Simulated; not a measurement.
# Zr, Zr36N defect cell: relaxing cell and atoms, single point and relaxing the atoms, part 4 of 4

Aim: for Zr, Zr36N defect cell, 6 runs in a chain (relaxing cell and atoms, single point and relaxing the atoms).

DFT PBEsol, scalar-relativistic, plane waves, PAW.

### 7 Relaxing the atoms

It takes the final geometry of step 3: N added.

Contents of input.yaml:

```yaml
crystal:
  lattice:
    - [9.5563918627, 0.0, 0.0]
    - [-4.7781959313, 8.2760781216, 0.0]
    - [0.0, 0.0, 10.2262340187]
  atoms:
    - { symbol: Zr, position: [0.1111111111, 0.2222222222, 0.125] }
    - { symbol: Zr, position: [0.1111111111, 0.2222222222, 0.625] }
    - { symbol: Zr, position: [0.1111111111, 0.5555555556, 0.125] }
    - { symbol: Zr, position: [0.1111111111, 0.5555555556, 0.625] }
    - { symbol: Zr, position: [0.1111111111, 0.8888888889, 0.125] }
    - { symbol: Zr, position: [0.1111111111, 0.8888888889, 0.625] }
    - { symbol: Zr, position: [0.4444444444, 0.2222222222, 0.125] }
    - { symbol: Zr, position: [0.4444444444, 0.2222222222, 0.625] }
    - { symbol: Zr, position: [0.4444444444, 0.5555555556, 0.125] }
    - { symbol: Zr, position: [0.4444444444, 0.5555555556, 0.625] }
    - { symbol: Zr, position: [0.4444444444, 0.8888888889, 0.125] }
    - { symbol: Zr, position: [0.4444444444, 0.8888888889, 0.625] }
    - { symbol: Zr, position: [0.7777777778, 0.2222222222, 0.125] }
    - { symbol: Zr, position: [0.7777777778, 0.2222222222, 0.625] }
    - { symbol: Zr, position: [0.7777777778, 0.5555555556, 0.125] }
    - { symbol: Zr, position: [0.7777777778, 0.5555555556, 0.625] }
    - { symbol: Zr, position: [0.7777777778, 0.8888888889, 0.125] }
    - { symbol: Zr, position: [0.7777777778, 0.8888888889, 0.625] }
    - { symbol: Zr, position: [0.2222222222, 0.1111111111, 0.375] }
    - { symbol: Zr, position: [0.2222222222, 0.1111111111, 0.875] }
    - { symbol: Zr, position: [0.2222222222, 0.4444444444, 0.375] }
    - { symbol: Zr, position: [0.2222222222, 0.4444444444, 0.875] }
    - { symbol: Zr, position: [0.2222222222, 0.7777777778, 0.375] }
    - { symbol: Zr, position: [0.2222222222, 0.7777777778, 0.875] }
    - { symbol: Zr, position: [0.5555555556, 0.1111111111, 0.375] }
    - { symbol: Zr, position: [0.5555555556, 0.1111111111, 0.875] }
    - { symbol: Zr, position: [0.5555555556, 0.4444444444, 0.375] }
    - { symbol: Zr, position: [0.5555555556, 0.4444444444, 0.875] }
    - { symbol: Zr, position: [0.5555555556, 0.7777777778, 0.375] }
    - { symbol: Zr, position: [0.5555555556, 0.7777777778, 0.875] }
    - { symbol: Zr, position: [0.8888888889, 0.1111111111, 0.375] }
    - { symbol: Zr, position: [0.8888888889, 0.1111111111, 0.875] }
    - { symbol: Zr, position: [0.8888888889, 0.4444444444, 0.375] }
    - { symbol: Zr, position: [0.8888888889, 0.4444444444, 0.875] }
    - { symbol: Zr, position: [0.8888888889, 0.7777777778, 0.375] }
    - { symbol: Zr, position: [0.8888888889, 0.7777777778, 0.875] }
    - { symbol: "N", position: [0.1111111111, 0.2222222222, 0.3125] }
scf:
  occupations: { method: methfessel_paxton, width: 0.1 }
output:
  forces: true
  stress: false
  eigenvalues: true
hamiltonian:
  xc: pbesol
kpoints:
  mp_grid: { grid: [4, 4, 4] }
relax:
  f_tol: 0.02
  adjacent_minimum: "off"
  escape_saddle: false
```

Command:

```
dft run input.yaml --threads 8 --pin off --max-ram 24576MiB --backend cpu --events-out ev --progress --plain --runs-dir out
```

The program printed:

```text
Warning: RAYON_NUM_THREADS=8 ignored (pool sized by the plan → 8); use --threads N
Engine: dft, x86_64-unknown-linux-gnu
Pseudopotentials: kind: paw
Pseudopotential: Zr, paw, valence charge 12, recommended cutoff 420 eV (normal), Zr.paw
Pseudopotential: N, paw, valence charge 5, recommended cutoff 420 eV (normal), N.paw
Functional definition: PBEsol
  exchange = pbesol_x
  correlation = pbesol_c
Crystal: 37 atoms, lattice volume = 808.787 Å³
Basis set: ecut = 420 eV, 15755 PW (Γ), exchange–correlation on 128×128×144 points (8 copies of the dense FFT grid, shifted against one another)
Bands: 263, of which v1, the nominal top of the filled ones, is band 219 counted from 1 (218 counted from 0)
Symmetry: 6 space group operations
Space group: P3m1 (ITA 156), of the structure as read, at distance tolerance 9.3e-5 Å
k-points: 13 of 64 (time reversal used)
Non-local potential: Zr, projectors of the file, l = 0: 3, l = 1: 2, l = 2: 2, l = 3: 2
Non-local potential: N, projectors of the file, l = 0: 2, l = 1: 2, l = 2: 1
PAW form: soft (Blöchl's): semilocal exchange-correlation on the pseudo side does not see the compensation charge
PAW frozen core: Zr, regenerated for the run's functional, and the local potential with it (the file was generated under x = pbe(κ = 0.804, μ = 0.2195149727645171), c = pbe(β = 0.06672455060314922))
PAW frozen core: N, regenerated for the run's functional, and the local potential with it (the file was generated under x = pbe(κ = 0.804, μ = 0.2195149727645171), c = pbe(β = 0.06672455060314922))
PAW one-centre angular grid: Zr, 590 points (default); XC on 64 Gauss nodes
PAW one-centre angular grid: N, 110 points (default); XC on 64 Gauss nodes
Initial density: superposition of atomic densities (neutral atoms: chi_scale 0, normalization atom), corrected by the library's trained network
Initial wavefunctions: pseudopotential atomic-orbital guess
Functional: x = pbesol(κ = 0.804, μ = 0.12345679012345678), c = pbesol(β = 0.046)
SCF iter   1: F=—  HF=-149010.832801 eV  |F-HF|=—  |Δ(HF+E_count)|=         —  Δρ=5.07e-3  dr2=7.48e-1  ethr=1.77e-3  ⟨swp⟩=6.4  Hψ=13510  notcnv=0
preconditioner: auto → Kerker (q_TF=auto, 2.462 Å⁻¹)  [metal: Δε(μ)=0.014 eV  Ē_g=2.880 eV  σ=0.100 eV  W_gap=0.12  n_scr=212 (ndim 8)  ℏωp=15.9 eV  f_vac=0.000  D(μ)=36.04/eV (n_scr^D=326)]
SCF iter   2: F=—  HF=-149010.795536 eV  |F-HF|=—  |Δ(HF+E_count)|=   3.73e-2  S|Δr|=    0.00e0  Δρ=2.53e-3  dr2=4.81e-2  ethr=1.71e-4  ⟨swp⟩=1.2  Hψ=3962  notcnv=0  defer=5
SCF iter   3: F=—  HF=-149010.791414 eV  |F-HF|=—  |Δ(HF+E_count)|=   4.12e-3  S|Δr|=    0.00e0  Δρ=9.63e-4  dr2=7.97e-3  ethr=1.10e-5  ⟨swp⟩=2.5  Hψ=4320  notcnv=0  defer=5
SCF iter   4: F=—  HF=-149010.792087 eV  |F-HF|=—  |Δ(HF+E_count)|=   6.74e-4  S|Δr|=    0.00e0  Δρ=1.94e-4  dr2=8.35e-4  ethr=1.82e-6  ⟨swp⟩=2.0  Hψ=4135  notcnv=0  defer=5
SCF iter   5: F=—  HF=-149010.791999 eV  |F-HF|=—  |Δ(HF+E_count)|=   8.81e-5  S|Δr|=    0.00e0  Δρ=7.24e-5  dr2=5.99e-5  ethr=1.91e-7  ⟨swp⟩=2.2  Hψ=4139  notcnv=0  defer=5
SCF iter   6: F=-149010.791984 eV  HF=-149010.791991 eV  |F-HF|=6.54e-6  |Δ(HF+E_count)|=   8.11e-6  S|Δr|=    0.00e0  Δρ=2.00e-5  dr2=8.37e-6  ethr=2.29e-9  ⟨swp⟩=10.4  Hψ=12741  notcnv=0
SCF 1 converged in 6 iterations: F = -149010.791984 eV  dr2 = 8.37e-6
relax step   1: F+E_penalty+E_count = -149010.79198441 eV  Δ(F+E_penalty+E_count) = +0.000e0 eV  max|allowed force component| = 2.739e0 eV/Å  Δτ_max = 0.0000 Å  (6 SCF iters, dr2 threshold 1.00e-5 eV, accepted)
[... from here on, the SCF cycles and remarks between the steps are left out ...]
relax step   2: F+E_penalty+E_count = -149011.50846373 eV  Δ(F+E_penalty+E_count) = -7.165e-1 eV  max|allowed force component| = 1.282e0 eV/Å  Δτ_max = 0.1950 Å  (7 SCF iters, dr2 threshold 1.00e-4 eV, accepted)
relax step   3: F+E_penalty+E_count = -149011.63321762 eV  Δ(F+E_penalty+E_count) = -1.248e-1 eV  max|allowed force component| = 9.052e-1 eV/Å  Δτ_max = 0.1248 Å  (5 SCF iters, dr2 threshold 1.00e-4 eV, accepted)
relax step   4: F+E_penalty+E_count = -149011.71015497 eV  Δ(F+E_penalty+E_count) = -7.694e-2 eV  max|allowed force component| = 5.228e-1 eV/Å  Δτ_max = 0.1044 Å  (5 SCF iters, dr2 threshold 1.00e-4 eV, accepted)
relax step   5: F+E_penalty+E_count = -149011.79682940 eV  Δ(F+E_penalty+E_count) = -8.667e-2 eV  max|allowed force component| = 3.907e-1 eV/Å  Δτ_max = 0.1950 Å  (6 SCF iters, dr2 threshold 9.11e-5 eV, accepted)
relax step   6: F+E_penalty+E_count = -149011.78991169 eV  Δ(F+E_penalty+E_count) = +6.918e-3 eV  max|allowed force component| = 6.359e-1 eV/Å  Δτ_max = 0.1950 Å  (6 SCF iters, dr2 threshold 5.09e-5 eV, rejected (line search))
relax step   7: F+E_penalty+E_count = -149011.83926611 eV  Δ(F+E_penalty+E_count) = -4.244e-2 eV  max|allowed force component| = 1.288e-1 eV/Å  Δτ_max = 0.0975 Å  (8 SCF iters, accepted)
relax step   8: F+E_penalty+E_count = -149011.84493410 eV  Δ(F+E_penalty+E_count) = -5.668e-3 eV  max|allowed force component| = 1.252e-2 eV/Å  Δτ_max = 0.0378 Å  (6 SCF iters, dr2 threshold 1.80e-6 eV, accepted)
relax step   9: F+E_penalty+E_count = -149011.84493419 eV  Δ(F+E_penalty+E_count) = -9.069e-8 eV  max|allowed force component| = 1.231e-2 eV/Å  Δτ_max = 0.0000 Å  (2 SCF iters, accepted)
SCF converged after 2 iterations
Stability not checked: this state was not tested for a lower state beside it, because cold or Methfessel-Paxton smearing, or corrected tetrahedra, fill the levels in a way that the test cannot read (fill_not_monotonic; see scf.lower_state_search)
Free energy (F): -149011.844934 eV
Harris-Foulkes:  -149011.844934 eV  (|F-HF|=1.45e-8)
Internal energy: -149011.860708 eV  (E = F + TS)
E sigma→0 (E₀):  -149011.848878 eV
Entropy (-TS):   0.015774 eV (0.426 meV/atom)
Fermi energy:    14.524308 eV
--- Per-component energies (eV) ---
  E_band       = -3184.633271
  E_kinetic    = 12147.225793
  E_local      = -22221.907599  (includes V_loc(G=0)·N_el)
  E_nonlocal   = 3010.268609
  E_hartree    = 6891.917891
  E_xc         = -5841.809252
  E_vxc        = -6936.186516  (∫ρ·V_xc dr)
  E_paw        = -104533.707029  (= ΣΔE_a)
  E_vpaw       = -2967.869826  (= ΣTr[D̂ρ^β])
  E_aug_tail   = 0.000945  (compensation charges beyond the density's cutoff)
  E_ewald      = -38469.844101
  E_core_change = 5.994035  (= ΣΔE_core)
  E_smearing   = 0.015774  (= −TS)
  E_closure    = 0.000000  (closes the sum)
  Σ components = -149011.844934   (vs F -149011.844934, Δ=0.00e0)
--- Forces (eV/Å), atoms counted from 1 ---
  atom   1  Zr    -0.00000000     0.00000000    -0.00626435
  atom   2  Zr     0.00000000    -0.00000000    -0.00213349
  atom   3  Zr     0.00055276     0.00136668     0.00005654
  atom   4  Zr    -0.00018223     0.00163223     0.00044575
  atom   5  Zr     0.00145996    -0.00020463     0.00005654
  atom   6  Zr     0.00132244    -0.00097393     0.00044575
  atom   7  Zr     0.00090720    -0.00116205     0.00005654
  atom   8  Zr     0.00150467    -0.00065830     0.00044575
  atom   9  Zr    -0.00055276     0.00136668     0.00005654
  atom  10  Zr     0.00018223     0.00163223     0.00044575
  atom  11  Zr    -0.00000000    -0.00000000    -0.00296406
  atom  12  Zr    -0.00000000    -0.00000000     0.00028458
  atom  13  Zr    -0.00090720    -0.00116205     0.00005654
  atom  14  Zr    -0.00150467    -0.00065830     0.00044575
  atom  15  Zr    -0.00000000    -0.00000000     0.00192693
  atom  16  Zr    -0.00000000    -0.00000000    -0.00039778
  atom  17  Zr    -0.00145996    -0.00020463     0.00005654
  atom  18  Zr    -0.00132244    -0.00097393     0.00044575
  atom  19  Zr     0.01065877    -0.00615385     0.00074171
  atom  20  Zr    -0.00065459     0.00037793     0.00078435
  atom  21  Zr     0.00000000     0.01230769     0.00074171
  atom  22  Zr    -0.00000000    -0.00075585     0.00078435
  atom  23  Zr    -0.00308955    -0.00178375    -0.00225071
  atom  24  Zr    -0.00373137    -0.00215431    -0.00162333
  atom  25  Zr     0.00000000     0.00356750    -0.00225071
  atom  26  Zr     0.00000000     0.00430861    -0.00162333
  atom  27  Zr     0.00264592     0.00152762     0.00142613
  atom  28  Zr     0.00011405     0.00006585     0.00265516
  atom  29  Zr     0.00308955    -0.00178375    -0.00225071
  atom  30  Zr     0.00373137    -0.00215431    -0.00162333
  atom  31  Zr    -0.01065877    -0.00615385     0.00074171
  atom  32  Zr     0.00065459     0.00037793     0.00078435
  atom  33  Zr    -0.00264592     0.00152762     0.00142613
  atom  34  Zr    -0.00011405     0.00006585     0.00265516
  atom  35  Zr    -0.00000000    -0.00305525     0.00142613
  atom  36  Zr    -0.00000000    -0.00013170     0.00265516
  atom  37  N      0.00000000     0.00000000     0.00137127
  max |Σ_I F_I| component: 3.68e-5 eV/Å
--- Band table (eV; the first three rows and the last of 13) ---
  k-point 0: bands = ["-34.1208", "-34.0976", "-34.0626", "-34.0066", "-33.9991", "-33.9845", "-33.9845", "-33.9840", "-33.9625", "-33.9625", "-33.9545", "-33.9403", "-33.9403", "-33.9354", "-33.9279", "-33.9279", "-33.9269", "-33.9269", "-33.9245", "-33.9127", "-33.9079", "-33.8972", "-33.8920", "-33.8920", "-33.8887", "-33.8885", "-33.8808", "-33.8808", "-33.8513", "-33.8513", "-33.8500", "-33.8283", "-33.8283", "-33.7820", "-33.7820", "-33.7782", "-12.7097", "-12.6940", "-12.4959", "-12.4913", "-12.4913", "-12.4790", "-12.4675", "-12.4648", "-12.4630", "-12.4630", "-12.4574", "-12.4574", "-12.4536", "-12.4510", "-12.4510", "-12.4353", "-12.4353", "-12.4070", "-12.4070", "-12.4038", "-12.3884", "-12.3884", "-12.3739", "-12.3739", "-12.3707", "-12.3707", "-12.3612", "-12.3593", "-12.3436", "-12.3436", "-12.3314", "-12.2510", "-12.2510", "-12.2400", "-12.2222", "-12.2222", "-12.2187", "-12.2096", "-12.2096", "-12.1878", "-12.1878", "-12.1852", "-12.1836", "-12.1691", "-12.1691", "-12.1369", "-12.1354", "-12.0930", "-12.0410", "-12.0410", "-12.0327", "-11.9921", "-11.9921", "-11.9684", "-11.9499", "-11.9499", "-11.9237", "-11.9237", "-11.9168", "-11.8905", "-11.8805", "-11.8731", "-11.8731", "-11.8601", "-11.8601", "-11.8568", "-11.8541", "-11.8541", "-11.8466", "-11.8466", "-11.8393", "-11.8107", "-11.8107", "-11.7992", "-11.7992", "-11.7970", "-11.7965", "-11.7840", "-11.7793", "-11.7793", "-11.7793", "-11.7626", "-11.7580", "-11.7536", "-11.7536", "-11.7506", "-11.7506", "-11.7274", "-11.7249", "-11.7249", "-11.7198", "-11.7177", "-11.7177", "-11.6819", "-11.6819", "-11.6683", "-11.6670", "-11.6670", "-11.6649", "-11.6649", "-11.6503", "-11.6503", "-11.6040", "-11.6040", "-11.5999", "-11.5723", "-11.5483", "-11.5483", "0.3481", "8.9182", "9.3074", "9.6419", "9.6419", "10.6142", "10.6641", "11.2207", "11.2207", "11.2316", "11.2962", "11.2962", "11.3757", "11.5084", "11.6980", "11.6980", "11.7074", "11.7130", "11.7130", "11.7260", "11.7277", "11.7277", "11.8874", "12.0851", "12.0851", "12.1306", "12.2973", "12.2973", "12.3289", "12.3289", "12.3754", "12.6086", "12.6086", "12.6999", "12.8650", "12.8660", "12.8660", "12.9014", "12.9192", "12.9263", "12.9263", "13.0263", "13.0263", "13.1453", "13.1453", "13.2319", "13.2319", "13.2512", "13.2801", "13.3580", "13.3580", "13.3783", "13.4382", "13.4382", "13.5826", "13.5826", "13.6053", "13.6053", "13.6080", "13.6186", "13.6186", "13.6745", "13.7216", "13.7216", "14.0116", "14.1060", "14.1060", "14.1260", "14.1749", "14.2059", "14.2059", "14.3725", "14.5497", "14.5497", "14.5776", "14.6245", "14.6833", "14.6981", "14.6981", "14.7722", "15.0867", "15.1485", "15.1485", "15.1555", "15.1940", "15.1940", "15.3153", "15.3153", "15.3452", "15.3506", "15.3537", "15.3537", "15.3982", "15.3982", "15.4018", "15.4018", "15.4049", "15.4352", "15.4352", "15.4424", "15.4440", "15.4675", "15.4717", "15.4717", "15.4815", "15.4815", "15.4824", "15.5552", "15.5552", "15.5956", "15.5956", "15.6105", "15.6105", "15.6528", "15.6671", "15.7843", "15.9236", "15.9236", "16.3148"]
[... 3 lines left out ...]
--- Relaxed structure (9 steps of the walk, 8 accepted, 0 SCFs on fresh bases) ---
  F+E_penalty+E_count = -149011.84493419 eV   max|allowed force component| = 1.231e-2 eV/Å
  atoms:
    - { symbol: Zr, position: [0.1111111111111111, 0.22222222222222224, 0.13945962550891622] }
    - { symbol: Zr, position: [0.1111111111111111, 0.22222222222222224, 0.6073655669386053] }
    - { symbol: Zr, position: [0.11122452500430868, 0.5552347962423885, 0.11859613588473876] }
    - { symbol: Zr, position: [0.1112510714281292, 0.5552403725992351, 0.6280239992833475] }
    - { symbol: Zr, position: [0.11122452500430863, 0.8893230620952535, 0.11859613588473876] }
    - { symbol: Zr, position: [0.11125107142812923, 0.8893440321622276, 0.6280239992833475] }
    - { symbol: Zr, position: [0.4440102712380799, 0.22210880832902472, 0.11859613588473876] }
    - { symbol: Zr, position: [0.44398930117110597, 0.22208226190520425, 0.6280239992833475] }
    - { symbol: Zr, position: [0.44401027123807996, 0.5552347962423887, 0.11859613588473873] }
    - { symbol: Zr, position: [0.443989301171106, 0.5552403725992351, 0.6280239992833475] }
    - { symbol: Zr, position: [0.4444444444444444, 0.888888888888889, 0.12981012232005026] }
    - { symbol: Zr, position: [0.4444444444444444, 0.888888888888889, 0.61707794654261] }
    - { symbol: Zr, position: [0.7780985370909448, 0.22210880832902472, 0.11859613588473876] }
    - { symbol: Zr, position: [0.7780929607340982, 0.22208226190520425, 0.6280239992833475] }
    - { symbol: Zr, position: [0.7777777777777778, 0.5555555555555556, 0.12724362938341957] }
    - { symbol: Zr, position: [0.7777777777777778, 0.5555555555555556, 0.6190806648086467] }
    - { symbol: Zr, position: [0.7780985370909448, 0.8893230620952536, 0.11859613588473876] }
    - { symbol: Zr, position: [0.7780929607340983, 0.8893440321622273, 0.6280239992833475] }
    - { symbol: Zr, position: [0.2342503815514397, 0.09908295178189361, 0.3733261904424688] }
    - { symbol: Zr, position: [0.2176575974521688, 0.11567573588116449, 0.8733155172842837] }
    - { symbol: Zr, position: [0.23425038155143976, 0.46850076310287936, 0.3733261904424688] }
    - { symbol: Zr, position: [0.2176575974521689, 0.4353151949043376, 0.8733155172842837] }
    - { symbol: Zr, position: [0.21089425546932988, 0.7721137944013317, 0.3734004834629677] }
    - { symbol: Zr, position: [0.22930275153965618, 0.7813180424364948, 0.8734004127152946] }
    - { symbol: Zr, position: [0.5612195389320016, 0.12243907786400347, 0.3734004834629677] }
    - { symbol: Zr, position: [0.5520152908968383, 0.10403058179367713, 0.8734004127152946] }
    - { symbol: Zr, position: [0.5492191696291401, 0.44127625148123667, 0.3732165248806436] }
    - { symbol: Zr, position: [0.5619556021030073, 0.4476444677181703, 0.8731903662034346] }
    - { symbol: Zr, position: [0.5612195389320016, 0.7721137944013315, 0.3734004834629677] }
    - { symbol: Zr, position: [0.5520152908968385, 0.7813180424364947, 0.8734004127152946] }
    - { symbol: Zr, position: [0.8648325702304538, 0.09908295178189361, 0.3733261904424688] }
    - { symbol: Zr, position: [0.8980181384289956, 0.11567573588116449, 0.8733155172842837] }
    - { symbol: Zr, position: [0.8920570818520965, 0.44127625148123667, 0.3732165248806436] }
    - { symbol: Zr, position: [0.885688865615163, 0.4476444677181703, 0.8731903662034346] }
    - { symbol: Zr, position: [0.8920570818520964, 0.7841141637041931, 0.3732165248806436] }
    - { symbol: Zr, position: [0.885688865615163, 0.7713777312303259, 0.8731903662034346] }
    - { symbol: N, position: [0.1111111111111111, 0.22222222222222224, 0.37319314852195745] }
```

Wall time 4.4 min (8 threads of Intel Xeon Platinum 8488C (Sapphire Rapids), shared host); peak memory 7.8 GiB.

Step by step:

| step | E - E(step 1) (eV/cell) | largest force component (eV/Å) |
| --- | --- | --- |
| 1 | 0.0000 | 2.7391 |
| 2 | -0.7165 | 1.2823 |
| 3 | -0.8412 | 0.9052 |
| 4 | -0.9182 | 0.5228 |
| 5 | -1.0048 | 0.3907 |
| 6 | -0.9979 | 0.6359 |
| 7 | -1.0473 | 0.1288 |
| 8 | -1.0529 | 0.0125 |
| 9 | -1.0529 | 0.0123 |

Step 1 is the start. Step 6 was tried and not accepted.

### 8 The runs side by side

What follows sums up all 4 parts.

| step | system | set | k mesh | energy above the lowest (eV) | gap on the mesh (eV) | time |
| --- | --- | --- | --- | --- | --- | --- |
| 2 | Zr | A | 16×16×10 | n/a | 0.00 | 4.5 s |
| 3 | Zr | B | 4×4×4 | n/a | 0.00 | 22 s |
| 4 | Zr36N defect cell | C | 4×4×4 | 0.000 | 0.00 | 68 s |
| 5 | Zr36N defect cell | C | 4×4×4 | 3.789 | 0.00 | 2.4 min |
| 6 | Zr36N defect cell | C | 4×4×4 | 1.676 | 0.00 | 6.8 min |
| 7 | Zr36N defect cell | C | 4×4×4 | 1.506 | 0.00 | 4.4 min |

Energies compare only among runs of one formula, size, charge, level and basis; each such set counts from its lowest member. The letters name the sets, whose settings differ as the inputs show.

```
            quantity                                                                       value
relaxed cell, step 2  a = 3.185 Å, b = 3.185 Å, c = 5.113 Å, α = 90.00°, β = 90.00°, γ = 120.00°
```

In words: Against the measured lattice constant a of Zr, 3.232 Å (298.15 K; a printed reference work, data compilation), the calculated 3.185 Å is off by -1.4 %. A measured lattice constant c of Zr is 5.147 Å (298.15 K; a printed reference work, data compilation); the calculated 5.113 Å misses it by -0.7 %. That is the cell relaxed with PBEsol, without thermal expansion or zero-point motion. The final runs have no spin polarisation, so no magnetic state was tried and one may lie lower.
